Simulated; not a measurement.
**SO3 (sulfur trioxide) at SVWN5/6-311+G(d,p)**

Aim: the energy change on altering one bond length of SO3 (sulfur trioxide) at SVWN5/6-311+G**, from 2 runs. 

Program for the calculation: unnamed code.

36 further runs of the same task are left out: 2 that didn't finish, 34 set aside as unsound or not needed.

**What is known from experiment.**

Sulfur trioxide, SO₃, free molecule

The free SO₃ molecule is planar with D₃h symmetry, its three equivalent S–O bonds having strong multiple-bond character and a length of 1.4198 Å from infrared spectroscopy, a compiled value [8]. Removing one oxygen atom to leave SO₂ takes 342.7 kJ/mol in a reference compilation [7]. A static well depth exceeds the zero-kelvin dissociation energy by roughly 14 kJ/mol, the zero-point energy lost when the bond breaks.

For formation of the gas from the elements, reference works give enthalpies of −94.6 kcal/mol at 298.16 K [1], −94.39 kcal/mol at 298.15 K [2] and −395.4 kJ/mol [3]; these agree to within about 1 kJ/mol. The compiled standard molar entropy of the gas is 256.65 J/(mol K) at 298.15 K [4].

The electrons are firmly held, with a compiled first ionisation energy of 12.82 eV [6]. The oxygen atoms are only weakly basic: the compiled proton affinity is 588.3 kJ/mol [5], well below that of water.

The asymmetric stretch ν₃ is represented by an infrared band at 1396 cm⁻¹, assigned to SO₃ in an SO₂-containing mixed ice irradiated with soft X-rays at 50 K [9]. The same table also lists the band for unirradiated ice at 90 K [9], which makes its assignment to an irradiation product uncertain. It belongs in any case to a molecule in ice, and is a poor reference for the free molecule.

Sources

[1] a printed reference work, on thermodynamic properties and molecular dipole moments tables
[2] a printed reference work, on heats and free energies of formation of compounds
[3] a printed reference work, on standard thermodynamic properties of inorganic and organic substances
[4] a printed reference work, on thermochemical data of inorganic oxides and sulfates
[5] a printed reference work, on gas-phase proton affinities of small molecules
[6] a printed reference work, on ionisation energies of gas-phase atoms and small molecules
[7] a printed reference work, on melting points, boiling points and bond dissociation energies
[8] a printed reference work, on gas-phase molecular structures of inorganic molecules
[9] "The effect of broadband soft X-rays in SO2-containing ices: Implication on the photochemistry of ices towards young stellar objects" (2015, arXiv:1509.00237)

The runs below aren't set against these values.

## Step 1: Starting point

SO3: 4 atoms, total charge 0, spin state singlet. As SMILES, `O=S(=O)=O`. The coordinates come from a PBE0-D4/def2-TZVP relaxation.

Bond lengths: O1–S2 1.419 Å, S2–O3 1.419 Å, S2–O4 1.419 Å. Angles: O1–S2–O3 120.0°, O1–S2–O4 120.0°, O3–S2–O4 120.0°.

## Step 2: A single-point energy at SVWN5/6-311+G(d,p)

The input, molecule.yaml:

```yaml
crystal:
  periodic: [false, false, false]
  atoms:
    - {symbol: O, position_ang: [-1.121570, -0.684610, 0.536720]}
    - {symbol: S, position_ang: [0.000010, -0.000030, -0.000040]}
    - {symbol: O, position_ang: [1.308940, -0.327680, 0.440460]}
    - {symbol: O, position_ang: [-0.187380, 1.012320, -0.977150]}
basis:
  gaussian:
    orbitals: 6-311+G_st__st_-spherical.json
hamiltonian:
  xc: {name: SVWN5}
accuracy: high
output: {orbitals: {seedname: orbitals}}
```

The basis set 6-311+G** is read from a file made from the Basis Set Exchange's data (not shown).

On the command line:

```bash
dft run molecule.yaml --threads 1 --pin off --max-ram 3480MiB --events-out events.jsonl --progress --plain --runs-dir runs
```

What it wrote:

```text
Warning: RAYON_NUM_THREADS=1 ignored (pool sized by the plan → 1); use --threads N
Functional definition: SVWN5
  name "SVWN5"
  exchange = slater_x
  correlation = vwn5_c
1681 factors; integrals over basis functions are off by at most 3.8e-9 eV
mean field evaluation 1: about -16882.9117 eV, gradient 9.4e1 eV
mean field evaluation 2: about -16807.0017 eV, gradient 2.1e2 eV
mean field evaluation 4: about -16896.3205 eV, gradient 8.2e0 eV
mean field evaluation 8: about -16896.4426 eV, gradient 1.5e-1 eV
mean field evaluation 16: about -16896.4427 eV, gradient 3.3e-6 eV
mean field -16896.44266016 eV, -620.9328149406 hartree, gradient 4.9e-8 eV, S^2 0.000000; 0 other end points of the search recorded, 0 dependent functions left out
reference -16896.44266453 eV, -620.9328151013 hartree; 20, 20 occupied and 76, 76 virtual orbitals, 1681 factors
Total energy: -16896.44266453 eV, -620.9328151013 hartree
```

Wall time 2.5 s (1 thread of Arm Neoverse V2, shared host); peak memory 0.2 GiB.

## Step 3: The distorted shape

The input, in.yaml:

```yaml
crystal:
  periodic: [false, false, false]
  atoms:
    - {symbol: O, position_ang: [-2.467478, -1.506113, 1.180838]}
    - {symbol: S, position_ang: [0.000010, -0.000030, -0.000040]}
    - {symbol: O, position_ang: [1.308940, -0.327680, 0.440460]}
    - {symbol: O, position_ang: [-0.187380, 1.012320, -0.977150]}
basis:
  gaussian: {orbitals: 6-311+G_st__st_-spherical.json}
hamiltonian: {xc: {name: SVWN5}}
accuracy: high
output: {orbitals: {seedname: orbitals}}
```

The basis set 6-311+G** is read from a file made from the Basis Set Exchange's data (not shown).

On the command line:

```bash
dft run in.yaml --threads 1 --pin off --max-ram 3480MiB --events-out events.jsonl --progress --plain --runs-dir runs
```

What it wrote:

```text
Warning: RAYON_NUM_THREADS=1 ignored (pool sized by the plan → 1); use --threads N
Functional definition: SVWN5
  name "SVWN5"
  exchange = slater_x
  correlation = vwn5_c
1638 factors; integrals over basis functions are off by at most 1.9e-8 eV
mean field evaluation 1: about -16875.6670 eV, gradient 8.9e1 eV
mean field evaluation 2: about -16657.0711 eV, gradient 2.2e2 eV
mean field evaluation 4: about -16854.2968 eV, gradient 9.4e1 eV
mean field evaluation 8: about -16889.9058 eV, gradient 1.9e-1 eV
mean field evaluation 16: about -16888.8161 eV, gradient 1.4e1 eV
mean field evaluation 32: about -16889.6979 eV, gradient 4.5e0 eV
mean field evaluation 64: about -16889.3877 eV, gradient 8.9e-1 eV
mean field -16889.90729701 eV, -620.6926447746 hartree, gradient 1.0e-7 eV, S^2 0.000000; 6 other end points of the search recorded, 0 dependent functions left out
reference -16889.90730144 eV, -620.6926449374 hartree; 20, 20 occupied and 76, 76 virtual orbitals, 1638 factors
Total energy: -16889.90730144 eV, -620.6926449374 hartree
```

It took 4.8 s on 1 thread of Arm Neoverse V2, shared host; peak memory 0.19 GiB.

## Step 4: Results

Level: SVWN5/6-311+G**.

```
                                                         quantity          value
                                        first shape: total energy  -620.93282 Eh
                                         first shape: HOMO energy       -8.54 eV
                                         first shape: LUMO energy       -3.89 eV
                                       first shape: HOMO–LUMO gap        4.65 eV
                                    distorted shape: total energy  -620.69264 Eh
energy change with the O1–S2 bond stretched from 1.419 to 3.123 Å       6.535 eV
```

What this shows: One bond (distorted shape) is far stretched, which a spin-restricted single reference describes badly; a broken-symmetry solution may lie lower. With the O1–S2 bond stretched from 1.419 to 3.123 Å the energy rises by 6.54 eV (151 kcal/mol). The first shape isn't relaxed at this level, so the change isn't measured from a minimum. A restricted reference can't describe the breaking bond well at this length.
